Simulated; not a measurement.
**PbSe: energy over two strains**

Aim: map the energy of PbSe (Fm-3m, No. 225; 2 atoms in the cell) over two coordinates, and find its wells, ridges and stiffness.

Computed with an electronic-structure code (DFT LDA+D3(BJ), scalar-relativistic, plane waves, PAW, unless a step's input says otherwise).

7 further runs of the same task are left out: 7 set aside as unsound or not needed.

**Measured values to compare with.**

From a printed reference work, data compilation, for a bulk crystal of PbSe at 300 K: lattice constant a 6.1243 Å.

The runs below are set against these values where they give the same quantity.

## (1) The system as given

It takes space group Fm-3m (No. 225, cubic). Conventional cell: a = 6.124 Å, b = 6.124 Å, c = 6.124 Å, α = 90.00°, β = 90.00°, γ = 90.00°. Around Pb (site symmetry m-3m) lie 6 Se at 3.06 Å. Around Se (site symmetry m-3m) lie 6 Pb at 3.06 Å.

As a file:

```cif
data_structure
_symmetry_space_group_name_H-M 'P 1'
_symmetry_Int_Tables_number 1
_cell_length_a 4.3305
_cell_length_b 4.3305
_cell_length_c 4.3305
_cell_angle_alpha 60.000
_cell_angle_beta 60.000
_cell_angle_gamma 60.000
_cell_volume 57.43
loop_
_atom_site_label
_atom_site_type_symbol
_atom_site_fract_x
_atom_site_fract_y
_atom_site_fract_z
_atom_site_occupancy
Pb1 Pb 0.00000 0.00000 0.00000 1
Se1 Se 0.50000 0.50000 0.50000 1
```

The structure comes from the Crystallography Open Database.

## (2) Quick check of gap, pressure and forces

input.yaml reads:

```yaml
crystal:
  lattice:
    - [0.0, 3.06215, 3.06215]
    - [3.06215, 0.0, 3.06215]
    - [3.06215, 3.06215, 0.0]
  atoms:
    - { symbol: Pb, position: [0.0, 0.0, 0.0] }
    - { symbol: Se, position: [0.5, 0.5, 0.5] }
basis:
  ecutwfc: 420
kpoints:
  mp_grid: { grid: [6, 6, 6] }
hamiltonian:
  xc: lda
  dispersion: d3bj
scf:
  occupations: { method: gaussian, width: 0.1 }
output:
  forces: true
  stress: true
  eigenvalues: true
```

The run is started by

```
dft run input.yaml --threads 1 --pin off --max-ram 2048MiB --backend cpu --events-out ev --progress --plain --runs-dir out
```

The program printed (excerpt; [...] marks lines left out):

```text
Warning: the engine holds no damping parameters fitted to this dispersion correction and functional, so the run takes those fitted to pbe (hamiltonian.dispersion, under Limitations)
Warning: RAYON_NUM_THREADS=1 ignored (pool sized by the plan → 1); use --threads N
[...]
Pseudopotentials: kind: paw
Pseudopotential: Pb, paw, valence charge 14, recommended cutoff 420 eV (normal), Pb.paw
Pseudopotential: Se, paw, valence charge 16, recommended cutoff 420 eV (normal), Se.paw
Functional definition: SPW92
[...]
Crystal: 2 atoms, lattice volume = 57.426 Å³
Basis set: ecut = 420 eV, 1139 PW (Γ)
Bands: 19, of which v1, the nominal top of the filled ones, is band 15 counted from 1 (14 counted from 0)
Symmetry: 48 space group operations
Space group: Fm-3m (ITA 225), of the structure as read, at distance tolerance 3.9e-5 Å
k-points: 16 of 216
[...]
SCF iter   1: F=—  HF=-16987.384636 eV  |F-HF|=—  |Δ(HF+E_count)|=         —  Δρ=4.20e-3  dr2=7.98e-3  ethr=1.77e-3  ⟨swp⟩=5.9  Hψ=1442  notcnv=0
[...]
SCF iter   6: F=-16987.380599 eV  HF=-16987.380599 eV  |F-HF|=1.47e-8  |Δ(HF+E_count)|=   3.10e-7  Δρ=6.97e-6  dr2=2.65e-8  ethr=3.33e-10  ⟨swp⟩=5.8  Hψ=1415  notcnv=0
[...]
SCF converged after 6 iterations
Free energy (F): -16987.380599 eV
[...]
E sigma→0 (E₀):  -16987.380175 eV
Entropy (-TS):   -0.000847 eV (-0.424 meV/atom)
Fermi energy:    8.727432 eV
[...]
--- Forces (eV/Å), atoms counted from 1 ---
  atom   1  Pb     0.00000000    -0.00000000    -0.00000000
  atom   2  Se     0.00000000    -0.00000000     0.00000000
[...]
--- Stress (GPa, compression-positive) ---
       -4.358860       0.000000      -0.000000
        0.000000      -4.358860       0.000000
       -0.000000      -0.000000      -4.358860
  P = ⅓ Tr σ = -4.3589 GPa (-43.589 kbar)
--- Band table (eV; the first three rows and the last of 16) ---
  k-point 0: bands = ["-38.7522", "-38.7522", "-38.7497", "-38.7497", "-38.7497", "-8.0761", "-8.0761", "-8.0739", "-8.0739", "-8.0739", "-4.9709", "2.2119", "6.8007", "6.8007", "6.8007", "13.2518", "13.2518", "13.2518", "15.1649"]
[...]
```

It took 0.44 s on 1 thread of AMD EPYC 9R45 (Zen 5), shared host; peak memory 0.36 GiB.

Read-out: pressure -4.4 GPa, largest force 0.00 eV/Å, gap on this mesh 0.19 eV. The gap decides the next run's mesh: 10×10×10 points and a smearing of 0.01 eV.

## (3) Full relaxation

input.yaml: that of step 2 with these lines changed.

```diff
@@ -11,3 +11,3 @@
 kpoints:
-  mp_grid: { grid: [6, 6, 6] }
+  mp_grid: { grid: [10, 10, 10] }
 hamiltonian:
@@ -16,3 +16,3 @@
 scf:
-  occupations: { method: gaussian, width: 0.1 }
+  occupations: { method: gaussian, width: 0.01 }
 output:
@@ -21 +21,6 @@
   eigenvalues: true
+relax:
+  adjacent_minimum: "off"
+  f_tol: 0.005
+  max_steps: 80
+  cell: { stress_tol: 0.05 }
```

The run is started by

```
dft run input.yaml --threads 1 --pin off --max-ram 2048MiB --backend cpu --events-out ev --progress --plain --runs-dir out
```

The program printed:

```text
Warning: the engine holds no damping parameters fitted to this dispersion correction and functional, so the run takes those fitted to pbe (hamiltonian.dispersion, under Limitations)
Warning: RAYON_NUM_THREADS=1 ignored (pool sized by the plan → 1); use --threads N
Engine: dft, x86_64-unknown-linux-gnu
Pseudopotentials: kind: paw
Pseudopotential: Pb, paw, valence charge 14, recommended cutoff 420 eV (normal), Pb.paw
Pseudopotential: Se, paw, valence charge 16, recommended cutoff 420 eV (normal), Se.paw
Functional definition: SPW92
  exchange = slater_x
  correlation = pw_c
Crystal: 2 atoms, lattice volume = 57.426 Å³
Basis set: ecut = 420 eV, 1139 PW (Γ)
Bands: 19, of which v1, the nominal top of the filled ones, is band 15 counted from 1 (14 counted from 0)
Symmetry: 48 space group operations
Space group: Fm-3m (ITA 225), of the structure as read, at distance tolerance 3.9e-5 Å
k-points: 47 of 1000
Non-local potential: Pb, projectors of the file, l = 0: 2, l = 1: 2, l = 2: 2, l = 3: 2
Non-local potential: Se, projectors of the file, l = 0: 2, l = 1: 2, l = 2: 3, l = 3: 1
PAW form: soft (Blöchl's): semilocal exchange-correlation on the pseudo side does not see the compensation charge
PAW frozen core: Pb, regenerated for the run's functional, and the local potential with it (the file was generated under x = pbe(κ = 0.804, μ = 0.2195149727645171), c = pbe(β = 0.06672455060314922))
PAW frozen core: Se, regenerated for the run's functional, and the local potential with it (the file was generated under x = pbe(κ = 0.804, μ = 0.2195149727645171), c = pbe(β = 0.06672455060314922))
PAW one-centre angular grid: Pb, 590 points (default); XC on 64 Gauss nodes
PAW one-centre angular grid: Se, 590 points (default); XC on 64 Gauss nodes
Initial density: superposition of atomic densities (neutral atoms: chi_scale 0, normalization atom), corrected by the library's trained network
Initial wavefunctions: pseudopotential atomic-orbital guess
Functional: x = slater, c = lda
SCF iter   1: F=—  HF=-16987.379453 eV  |F-HF|=—  |Δ(HF+E_count)|=         —  Δρ=4.16e-3  dr2=7.03e-3  ethr=1.77e-3  ⟨swp⟩=6.4  Hψ=4301  notcnv=0
preconditioner: auto → none  [insulator: Δε(μ)=0.165 eV  Ē_g=15.170 eV  σ=0.010 eV  W_gap=1.00  n_scr=14 (ndim 8)  ℏωp=21.9 eV  f_vac=0.020  D(μ)=0.00/eV (n_scr^D=0)  ε∞_Penn≈3.1]
SCF iter   2: F=—  HF=-16987.376320 eV  |F-HF|=—  |Δ(HF+E_count)|=   3.13e-3  Δρ=1.96e-3  dr2=1.08e-3  ethr=2.34e-5  ⟨swp⟩=2.6  Hψ=1810  notcnv=0
SCF iter   3: F=—  HF=-16987.376129 eV  |F-HF|=—  |Δ(HF+E_count)|=   1.91e-4  Δρ=5.55e-4  dr2=3.90e-4  ethr=3.61e-6  ⟨swp⟩=2.1  Hψ=1565  notcnv=0
SCF iter   4: F=—  HF=-16987.376001 eV  |F-HF|=—  |Δ(HF+E_count)|=   1.29e-4  Δρ=1.75e-4  dr2=8.05e-6  ethr=1.30e-6  ⟨swp⟩=2.7  Hψ=1689  notcnv=0
SCF iter   5: F=—  HF=-16987.375999 eV  |F-HF|=—  |Δ(HF+E_count)|=   1.54e-6  Δρ=3.41e-5  dr2=7.35e-7  ethr=2.68e-8  ⟨swp⟩=2.0  Hψ=1598  notcnv=0
SCF iter   6: F=-16987.375999 eV  HF=-16987.375999 eV  |F-HF|=5.79e-8  |Δ(HF+E_count)|=   5.10e-7  Δρ=9.64e-6  dr2=6.41e-8  ethr=3.33e-10  ⟨swp⟩=5.8  Hψ=4168  notcnv=0
SCF 1 converged in 6 iterations: F = -16987.375999 eV  dr2 = 6.41e-8
relax step   1: F+E_penalty+E_count = -16987.37599864 eV  Δ(F+E_penalty+E_count) = +0.000e0 eV  max|allowed force component| = 2.095e-31 eV/Å  Δτ_max = 0.0000 Å  P = -4.271 GPa  Ω = 57.426 Å³  (6 SCF iters, dr2 threshold 1.00e-7 eV, accepted)
Crystal: 2 atoms, lattice volume = 50.754 Å³
Basis set: ecut = 420 eV, 965 PW (Γ)
Initial density: handed on by an earlier stage of this run
Initial wavefunctions: those handed on with the density
iter 1 solved again at ethr=1.77e-5 eV; its pass at ethr=3.10e-3 eV (dr2=5.32e-3 eV) is discarded
SCF iter   1: F=—  HF=-16987.421755 eV  |F-HF|=—  |Δ(HF+E_count)|=         —  Δρ=2.80e-3  dr2=4.93e-3  ethr=1.77e-5  ⟨swp⟩=2.1  Hψ=5723  notcnv=0
preconditioner: auto → none  [insulator: Δε(μ)=0.270 eV  Ē_g=15.665 eV  σ=0.010 eV  W_gap=1.00  n_scr=14 (ndim 8)  ℏωp=23.3 eV  f_vac=0.001  D(μ)=0.00/eV (n_scr^D=0)  ε∞_Penn≈3.2]
SCF iter   2: F=—  HF=-16987.420616 eV  |F-HF|=—  |Δ(HF+E_count)|=   1.14e-3  Δρ=1.37e-3  dr2=1.05e-3  ethr=1.64e-5  ⟨swp⟩=2.1  Hψ=1150  notcnv=0
SCF iter   3: F=—  HF=-16987.420403 eV  |F-HF|=—  |Δ(HF+E_count)|=   2.12e-4  Δρ=1.89e-4  dr2=1.01e-5  ethr=3.51e-6  ⟨swp⟩=2.0  Hψ=1270  notcnv=0
SCF iter   4: F=—  HF=-16987.420399 eV  |F-HF|=—  |Δ(HF+E_count)|=   4.28e-6  Δρ=5.94e-5  dr2=5.18e-7  ethr=3.37e-8  ⟨swp⟩=2.0  Hψ=1598  notcnv=0
iter 5 did not close the SCF: its close was put off for the readings that it lacked (scf_convergence_deferred on its scf_iter line)
SCF iter   5: F=-16987.420399 eV  HF=-16987.420399 eV  |F-HF|=3.03e-9  |Δ(HF+E_count)|=   1.64e-7  Δρ=2.38e-6  dr2=1.42e-9  ethr=1.73e-9  ⟨swp⟩=2.7  Hψ=1626  notcnv=0
SCF iter   6: F=-16987.420399 eV  HF=-16987.420399 eV  |F-HF|=3.31e-10  |Δ(HF+E_count)|=   1.54e-9  Δρ=8.41e-7  dr2=3.71e-10  ethr=4.72e-12  ⟨swp⟩=1.1  Hψ=2683  notcnv=0
SCF 2 converged in 6 iterations: F = -16987.420399 eV  dr2 = 3.71e-10
relax step   2: F+E_penalty+E_count = -16987.42039907 eV  Δ(F+E_penalty+E_count) = -4.440e-2 eV  max|allowed force component| = 1.643e-32 eV/Å  Δτ_max = 0.0000 Å  P = +3.023 GPa  Ω = 50.754 Å³  energy of the carried Pulay correction = +1.050e-3 eV  (6 SCF iters, dr2 threshold 2.00e-7 eV, accepted)
Crystal: 2 atoms, lattice volume = 53.321 Å³
Basis set: ecut = 420 eV, 1037 PW (Γ)
iter 1 solved again at ethr=3.38e-6 eV; its pass at ethr=3.10e-3 eV (dr2=1.02e-3 eV) is discarded
SCF iter   1: F=—  HF=-16987.439845 eV  |F-HF|=—  |Δ(HF+E_count)|=         —  Δρ=1.17e-3  dr2=8.96e-4  ethr=3.38e-6  ⟨swp⟩=2.4  Hψ=5971  notcnv=0
preconditioner: auto → none  [insulator: Δε(μ)=0.078 eV  Ē_g=15.443 eV  σ=0.010 eV  W_gap=1.00  n_scr=14 (ndim 8)  ℏωp=22.7 eV  f_vac=0.016  D(μ)=0.00/eV (n_scr^D=0)  ε∞_Penn≈3.2]
SCF iter   2: F=—  HF=-16987.439664 eV  |F-HF|=—  |Δ(HF+E_count)|=   1.81e-4  Δρ=5.78e-4  dr2=1.77e-4  ethr=2.99e-6  ⟨swp⟩=2.0  Hψ=1199  notcnv=0
SCF iter   3: F=—  HF=-16987.439650 eV  |F-HF|=—  |Δ(HF+E_count)|=   1.37e-5  Δρ=2.15e-4  dr2=4.14e-5  ethr=5.89e-7  ⟨swp⟩=2.7  Hψ=1292  notcnv=0
SCF iter   4: F=—  HF=-16987.439637 eV  |F-HF|=—  |Δ(HF+E_count)|=   1.32e-5  Δρ=4.11e-5  dr2=4.13e-7  ethr=1.38e-7  ⟨swp⟩=2.4  Hψ=1317  notcnv=0
SCF iter   5: F=-16987.439637 eV  HF=-16987.439637 eV  |F-HF|=2.14e-8  |Δ(HF+E_count)|=   5.85e-8  Δρ=1.45e-5  dr2=5.27e-8  ethr=6.67e-10  ⟨swp⟩=6.0  Hψ=4109  notcnv=0
SCF 3 converged in 5 iterations: F = -16987.439637 eV  dr2 = 5.27e-8
relax step   3: F+E_penalty+E_count = -16987.43963717 eV  Δ(F+E_penalty+E_count) = -1.924e-2 eV  max|allowed force component| = 2.876e-32 eV/Å  Δτ_max = 0.0000 Å  P = -0.418 GPa  Ω = 53.321 Å³  energy of the carried Pulay correction = +6.200e-4 eV  (5 SCF iters, dr2 threshold 2.00e-7 eV, accepted)
Crystal: 2 atoms, lattice volume = 52.996 Å³
iter 1 solved again at ethr=1.15e-7 eV; its pass at ethr=3.10e-3 eV (dr2=3.44e-5 eV) is discarded
SCF iter   1: F=—  HF=-16987.440151 eV  |F-HF|=—  |Δ(HF+E_count)|=         —  Δρ=1.43e-4  dr2=1.35e-5  ethr=1.15e-7  ⟨swp⟩=2.9  Hψ=5336  notcnv=0
preconditioner: auto → none  [insulator: Δε(μ)=0.098 eV  Ē_g=15.477 eV  σ=0.010 eV  W_gap=1.00  n_scr=14 (ndim 8)  ℏωp=22.8 eV  f_vac=0.010  D(μ)=0.00/eV (n_scr^D=0)  ε∞_Penn≈3.2]
SCF iter   2: F=—  HF=-16987.440147 eV  |F-HF|=—  |Δ(HF+E_count)|=   3.43e-6  Δρ=7.06e-5  dr2=2.61e-6  ethr=4.49e-8  ⟨swp⟩=1.8  Hψ=939  notcnv=0
SCF iter   3: F=—  HF=-16987.440147 eV  |F-HF|=—  |Δ(HF+E_count)|=   3.90e-7  Δρ=2.24e-5  dr2=4.28e-7  ethr=8.69e-9  ⟨swp⟩=2.4  Hψ=1238  notcnv=0
SCF iter   4: F=-16987.440147 eV  HF=-16987.440147 eV  |F-HF|=3.20e-9  |Δ(HF+E_count)|=   1.31e-7  Δρ=4.59e-6  dr2=7.59e-9  ethr=6.67e-10  ⟨swp⟩=6.0  Hψ=3767  notcnv=0
SCF 4 converged in 4 iterations: F = -16987.440147 eV  dr2 = 7.59e-9
relax step   4: F+E_penalty+E_count = -16987.44014668 eV  Δ(F+E_penalty+E_count) = -5.095e-4 eV  max|allowed force component| = 1.315e-31 eV/Å  Δτ_max = 0.0000 Å  P = -0.030 GPa  Ω = 52.996 Å³  energy of the carried Pulay correction = +6.726e-4 eV  (4 SCF iters, dr2 threshold 2.00e-7 eV, accepted)
Initial wavefunctions: pseudopotential atomic-orbital guess (no wavefunctions were taken with the density)
iter 1 solved again at ethr=1.08e-7 eV; its pass at ethr=3.10e-3 eV (dr2=3.24e-5 eV) is discarded
SCF iter   1: F=—  HF=-16987.439537 eV  |F-HF|=—  |Δ(HF+E_count)|=         —  Δρ=9.34e-5  dr2=8.15e-7  ethr=1.08e-7  ⟨swp⟩=3.1  Hψ=6986  notcnv=0
preconditioner: auto → none  [insulator: Δε(μ)=0.098 eV  Ē_g=15.475 eV  σ=0.010 eV  W_gap=1.00  n_scr=14 (ndim 8)  ℏωp=22.8 eV  f_vac=0.011  D(μ)=0.00/eV (n_scr^D=0)  ε∞_Penn≈3.2]
SCF iter   2: F=—  HF=-16987.439537 eV  |F-HF|=—  |Δ(HF+E_count)|=   8.00e-7  Δρ=4.48e-5  dr2=1.90e-7  ethr=2.72e-9  ⟨swp⟩=2.0  Hψ=1574  notcnv=0
SCF iter   3: F=—  HF=-16987.439537 eV  |F-HF|=—  |Δ(HF+E_count)|=   3.83e-8  Δρ=1.17e-5  dr2=2.08e-8  ethr=6.32e-10  ⟨swp⟩=2.1  Hψ=1066  notcnv=0
SCF iter   4: F=—  HF=-16987.439537 eV  |F-HF|=—  |Δ(HF+E_count)|=   1.53e-9  Δρ=2.79e-6  dr2=3.90e-9  ethr=6.92e-11  ⟨swp⟩=2.0  Hψ=1598  notcnv=0
SCF iter   5: F=—  HF=-16987.439537 eV  |F-HF|=—  |Δ(HF+E_count)|=  9.97e-10  Δρ=6.03e-7  dr2=7.35e-11  ethr=1.30e-11  ⟨swp⟩=2.3  Hψ=1208  notcnv=0
SCF iter   6: F=-16987.439537 eV  HF=-16987.439537 eV  |F-HF|=7.28e-12  |Δ(HF+E_count)|=  3.64e-12  Δρ=8.89e-8  dr2=9.06e-13  ethr=1.00e-12  ⟨swp⟩=5.7  Hψ=3672  notcnv=0
SCF 5 converged in 6 iterations: F = -16987.439537 eV  dr2 = 9.06e-13
relax step   5: F+E_penalty+E_count = -16987.43953673 eV  Δ(F+E_penalty+E_count) = +6.099e-4 eV  max|allowed force component| = 2.219e-31 eV/Å  Δτ_max = 0.0000 Å  P = -0.036 GPa  Ω = 52.996 Å³  stress off target by 3.60e-2 GPa  SCF on the basis re-selected at this cell (its energy is not comparable with the rows above)  (6 SCF iters)
basis re-selected at this cell: Δ(F+E_penalty+E_count) = +6.099e-4 eV, ΔP = -0.006 GPa vs the last step (what re-selecting the basis moved, of the pressure what is left beyond the Pulay correction that the steps carried, after the strain that the cell walked since its last selection, with what the two solves' SCF thresholds leave and, on support functions, any second-order correction that the steps lacked; it is no measure of the basis error at this ecutwfc). This SCF's stress stands 3.60e-2 GPa from its target on what of the cell is left free (relax.cell.stress_tol is 5.00e-2 GPa) and its largest allowed force component is 2.22e-31 eV/Å (relax.f_tol is 5.00e-3 eV/Å): within both
SCF converged after 6 iterations
Free energy (F): -16987.439537 eV
Harris-Foulkes:  -16987.439537 eV  (|F-HF|=7.28e-12)
Internal energy: -16987.439537 eV  (E = F + TS)
E sigma→0 (E₀):  -16987.439537 eV
Fermi energy:    10.028007 eV
--- Per-component energies (eV) ---
  E_band       = -405.244477
  E_kinetic    = 409.518356
  E_local      = -3412.591328  (includes V_loc(G=0)·N_el)
  E_nonlocal   = -235.216102
  E_hartree    = 1593.445252
  E_xc         = -324.515893
  E_vxc        = -234.169829  (∫ρ·V_xc dr)
  E_paw        = -11927.538314  (= ΣΔE_a)
  E_vpaw       = -119.675424  (= ΣTr[D̂ρ^β])
  E_aug_tail   = -0.000646  (compensation charges beyond the density's cutoff)
  E_ewald      = -3091.881787
  E_disp       = -0.798724  (pairwise vdW)
  E_core_change = 2.139649  (= ΣΔE_core)
  E_smearing   = -0.000000  (= −TS)
  E_closure    = 0.000000  (closes the sum)
  Σ components = -16987.439537   (vs F -16987.439537, Δ=0.00e0)
--- Forces (eV/Å), atoms counted from 1 ---
  atom   1  Pb     0.00000000     0.00000000    -0.00000000
  atom   2  Se    -0.00000000    -0.00000000     0.00000000
  max |Σ_I F_I| component: 4.11e-31 eV/Å
--- Stress (GPa, compression-positive) ---
       -0.035965      -0.000000      -0.000000
       -0.000000      -0.035965       0.000000
       -0.000000       0.000000      -0.035965
  P = ⅓ Tr σ = -0.0360 GPa (-0.360 kbar)
--- Band table (eV; the first three rows and the last of 47) ---
  k-point 0: bands = ["-37.7139", "-37.7139", "-37.7106", "-37.7106", "-37.7106", "-6.8828", "-6.8828", "-6.8760", "-6.8760", "-6.8760", "-4.3232", "3.7064", "7.7865", "7.7865", "7.7865", "14.7896", "14.7896", "14.7896", "16.3540"]
  k-point 1: bands = ["-37.7139", "-37.7139", "-37.7106", "-37.7106", "-37.7106", "-6.8856", "-6.8856", "-6.8757", "-6.8723", "-6.8723", "-4.2357", "3.3698", "7.8177", "7.8177", "8.0329", "13.9453", "14.2585", "14.2585", "16.1808"]
  k-point 2: bands = ["-37.7138", "-37.7138", "-37.7106", "-37.7106", "-37.7106", "-6.8944", "-6.8944", "-6.8750", "-6.8611", "-6.8611", "-3.9845", "2.5861", "7.9105", "7.9105", "8.5522", "12.6400", "13.2743", "13.2743", "16.1630"]
  k-point 46: bands = ["-37.7139", "-37.7138", "-37.7106", "-37.7105", "-37.7105", "-7.0360", "-6.8815", "-6.8733", "-6.8457", "-6.8133", "-2.5166", "1.6405", "4.8835", "5.4634", "8.6547", "12.2535", "14.4660", "15.3412", "17.1239"]
--- Relaxed structure (4 steps of the walk, 4 accepted, 1 SCFs on fresh bases) ---
  F+E_penalty+E_count = -16987.43953673 eV   max|allowed force component| = 2.219e-31 eV/Å   (the final SCF, on the basis selected at the relaxed cell)
  cell:  # Å, volume = 52.9957 Å³
    - [-1.1974124277304636e-33, 2.9812853319212307, 2.9812853319212307]
    - [2.9812853319212307, -1.2739836882808603e-34, 2.9812853319212307]
    - [2.9812853319212307, 2.9812853319212307, -2.2929314828087115e-33]
  atoms:
    - { symbol: Pb, position: [-1.555988581660671e-36, 1.1465179022762142e-36, 1.6378827175375564e-36] }
    - { symbol: Se, position: [0.5, 0.5, 0.5] }
```

It took 4.2 s on 1 thread of AMD EPYC 9R45 (Zen 5), shared host; peak memory 0.4 GiB.

Step by step:

```csv
step,E - E(step 1) (eV/cell),largest force component (eV/Å),pressure (GPa),volume (Å³)
1,0.0000,0.0000,-4.27,57.43
2,-0.0444,0.0000,3.02,50.75
3,-0.0636,0.0000,-0.42,53.32
4,-0.0641,0.0000,-0.03,53.00
5,-0.0635,0.0000,-0.04,53.00
```

Step 1 is the start. Step 5 repeats the geometry before it on a plane-wave basis chosen anew for that cell, so its energy need not be comparable with the rows above.

Lengths and angles in the start's conventional setting:

|  | before | after | change |
| --- | --- | --- | --- |
| a (Å) | 6.124 | 5.963 | -2.6 % |
| b (Å) | 6.124 | 5.963 | -2.6 % |
| c (Å) | 6.124 | 5.963 | -2.6 % |
| volume (Å³/atom) | 28.71 | 26.50 | -7.7 % |
| shortest distance (Å) | 3.062 | 2.981 | -2.6 % |
| space group (0.01 Å) | Fm-3m | Fm-3m | same |

The run keeps the 48 symmetry operations of the start, so it could not have lowered the symmetry.

## (4) Reference cell

input.yaml reads:

```yaml
crystal:
  lattice:
    - [0.0, 2.9812853319, 2.9812853319]
    - [2.9812853319, 0.0, 2.9812853319]
    - [2.9812853319, 2.9812853319, 0.0]
  atoms:
    - { symbol: Pb, position: [0.0, 0.0, 0.0] }
    - { symbol: Se, position: [0.5, 0.5, 0.5] }
basis:
  ecutwfc: 420
kpoints:
  mp_grid: { grid: [10, 10, 10] }
hamiltonian:
  xc: lda
  dispersion: d3bj
scf:
  occupations: { method: gaussian, width: 0.03 }
output:
  forces: true
  stress: true
  eigenvalues: true
```

The run is started by

```
dft run input.yaml --threads 1 --pin off --max-ram 2048MiB --backend cpu --events-out ev --progress --plain --runs-dir out
```

The program printed (excerpt; [...] marks lines left out):

```text
Warning: the engine holds no damping parameters fitted to this dispersion correction and functional, so the run takes those fitted to pbe (hamiltonian.dispersion, under Limitations)
Warning: RAYON_NUM_THREADS=1 ignored (pool sized by the plan → 1); use --threads N
[...]
Pseudopotentials: kind: paw
Pseudopotential: Pb, paw, valence charge 14, recommended cutoff 420 eV (normal), Pb.paw
Pseudopotential: Se, paw, valence charge 16, recommended cutoff 420 eV (normal), Se.paw
Functional definition: SPW92
[...]
Crystal: 2 atoms, lattice volume = 52.996 Å³
Basis set: ecut = 420 eV, 1037 PW (Γ)
Bands: 19, of which v1, the nominal top of the filled ones, is band 15 counted from 1 (14 counted from 0)
Symmetry: 48 space group operations
Space group: Fm-3m (ITA 225), of the structure as read, at distance tolerance 3.8e-5 Å
k-points: 47 of 1000
[...]
SCF iter   1: F=—  HF=-16987.443153 eV  |F-HF|=—  |Δ(HF+E_count)|=         —  Δρ=4.36e-3  dr2=6.77e-3  ethr=1.77e-3  ⟨swp⟩=6.1  Hψ=4334  notcnv=0
[...]
SCF iter   6: F=-16987.439538 eV  HF=-16987.439538 eV  |F-HF|=4.90e-8  |Δ(HF+E_count)|=   4.82e-7  Δρ=9.40e-6  dr2=5.11e-8  ethr=3.33e-10  ⟨swp⟩=6.2  Hψ=4203  notcnv=0
[...]
SCF converged after 6 iterations
Free energy (F): -16987.439538 eV
[...]
E sigma→0 (E₀):  -16987.439533 eV
Entropy (-TS):   -0.000009 eV (-0.005 meV/atom)
Fermi energy:    10.028119 eV
[...]
--- Forces (eV/Å), atoms counted from 1 ---
  atom   1  Pb     0.00000000     0.00000000     0.00000000
  atom   2  Se     0.00000000    -0.00000000     0.00000000
[...]
--- Stress (GPa, compression-positive) ---
       -0.034767      -0.000000       0.000000
       -0.000000      -0.034767       0.000000
       -0.000000       0.000000      -0.034767
  P = ⅓ Tr σ = -0.0348 GPa (-0.348 kbar)
--- Band table (eV; the first three rows and the last of 47) ---
  k-point 0: bands = ["-37.7133", "-37.7133", "-37.7101", "-37.7101", "-37.7101", "-6.8823", "-6.8823", "-6.8756", "-6.8756", "-6.8756", "-4.3231", "3.7067", "7.7866", "7.7866", "7.7866", "14.7898", "14.7898", "14.7898", "16.3541"]
[...]
```

Wall time 0.81 s (1 thread of AMD EPYC 9R45 (Zen 5), shared host); peak memory 0.39 GiB.

## (5) Plan of the scan

The energy is mapped over two homogeneous strains (x along [1 0 0], y along [0 1 0], z along [0 0 1] of the conventional cell).

The axes are (1) engineering shear strain xy: 9 values from −22.0 %; (2) equal normal strain along x and y: 9 values from −11.00 %.

Nothing else is relaxed (symmetry fixes all fractional coordinates). Energies count from the relaxed crystal. Points are written as (first, second).

Below, 8 of the grid's runs; all are launched alike.

(Part 1 of 2 ends here.)
